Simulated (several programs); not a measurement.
# LiH (Fm-3m): methods side by side

Measured values to be reproduced:
- volume: 8.508 Å³ an atom (from the lattice constants; cubic cell edge; a printed reference work on rock salt and fluorite crystal structures)

LiH (started from an entry of an open crystallographic database) with hydrogen sites as listed, relaxed with r2SCAN+rVV10 in the unnamed code, was computed with several methods. Space group Fm-3m (No. 225), cubic; conventional cell a = 3.997 Å, 7.98 Å³ an atom. Li is surrounded by 6 H at 2.00 Å; H is surrounded by 6 Li at 2.00 Å. The values are computed, spin-unpolarised.

```cif
data_structure
_symmetry_space_group_name_H-M 'P 1'
_symmetry_Int_Tables_number 1
_cell_length_a 2.8263
_cell_length_b 2.8263
_cell_length_c 2.8263
_cell_angle_alpha 60.000
_cell_angle_beta 60.000
_cell_angle_gamma 60.000
_cell_volume 15.96
loop_
_atom_site_label
_atom_site_type_symbol
_atom_site_fract_x
_atom_site_fract_y
_atom_site_fract_z
_atom_site_occupancy
Li1 Li 0.00000 0.00000 0.00000 1
H1 H 0.50000 0.50000 0.50000 1
```

Gaps and times are for a single point on this cell; volume and bulk modulus come from each method's own relaxation or energy curve at fixed shape. Times are rough, from shared hosts (Arm Neoverse V2; Intel Xeon 6975P-C; NVIDIA H100 80GB HBM3), and each method has its own mesh and cell size. Gaps from k meshes are read at a limited set of points (mesh, symmetry points, PBE's band edges), so each method's own least gap may be somewhat smaller. Minimal bases can be far off for gaps. PBE/DZVP lies far from plane-wave PBE here, an effect of basis or sampling. Times of the plane-wave ladder aren't listed, since it ran on unlike processors and cards. GLLB-SC's gap includes the derivative discontinuity. G0W0 is at finite bands, cutoff and mesh. d marks a direct gap, i an indirect one (no mark: not told apart), a dash a value that wasn't computed or didn't pass its checks.

```tsv
method	kind	gap (eV)	own volume (Å³/atom)	bulk modulus (GPa)	atoms computed	processor time
PBE-D3(BJ)	semilocal	–	7.30	–	2	–
r2SCAN+rVV10	semilocal	–	7.98	–	2	–
PBE-D4	semilocal	–	7.76	–	2	–
light PBE (260 eV and a coarse mesh)	light plane-wave	2.95 d	–	–	2	0.23 s
PBE	semilocal	2.98 d	–	–	2	–
r2SCAN	semilocal	3.63 d	–	–	2	–
LDA	semilocal	2.61 d	–	–	2	–
GLLB-SC (GPAW)	model potential	6.35	–	–	2	–
PBE/single zeta (GPAW)	small basis	4.64 i	–	–	2	–
G0W0@LDA (140 eV screening cutoff)	many-body	4.59	–	–	2	–
G0W0@PBE (260 eV screening cutoff)	many-body	4.90	–	–	2	–
G0W0@r2SCAN (180 eV screening cutoff)	many-body	5.31	–	–	2	–
G0W0@HSE06 (180 eV screening cutoff)	many-body	5.46	–	–	2	–
PBE/SZV (CP2K)	small basis	2.19 i	8.00	43	2	–
LC-ωPBE	hybrid	8.77 d	–	–	2	–
G0W0@PBE0 (180 eV screening cutoff)	many-body	5.71	–	–	2	–
PBE0	hybrid	4.65 d	–	–	2	–
HSE06	hybrid	3.97 d	–	–	2	–
PBE/DZVP (CP2K)	small basis	2.52 d	7.84	40	2	–
DDH-PBE0	hybrid	4.50 d	–	–	2	–
r2SCANh	hybrid	4.21 d	–	–	2	–
```

Against HSE06 (3.97 eV) and with closed or daggered gaps left aside, the nearest gap at the points sampled is that of r2SCANh (+0.24 eV) and the farthest that of LC-ωPBE (+4.80 eV). HSE06 is only a yardstick of convenience, and nearness to it can be luck.

Comparison with experiment:
- Volume, measured 8.508 Å³ an atom: PBE-D3(BJ) -14.2 %, r2SCAN+rVV10 -6.2 %, PBE-D4 -8.8 %, PBE/SZV (CP2K) -6.0 %, PBE/DZVP (CP2K) -7.8 %.
The calculations are for a static lattice; samples hold vibrations, temperature and, in optical gaps, excitons. A measured value is shown where most reports agree with it, and only for the quantities listed.
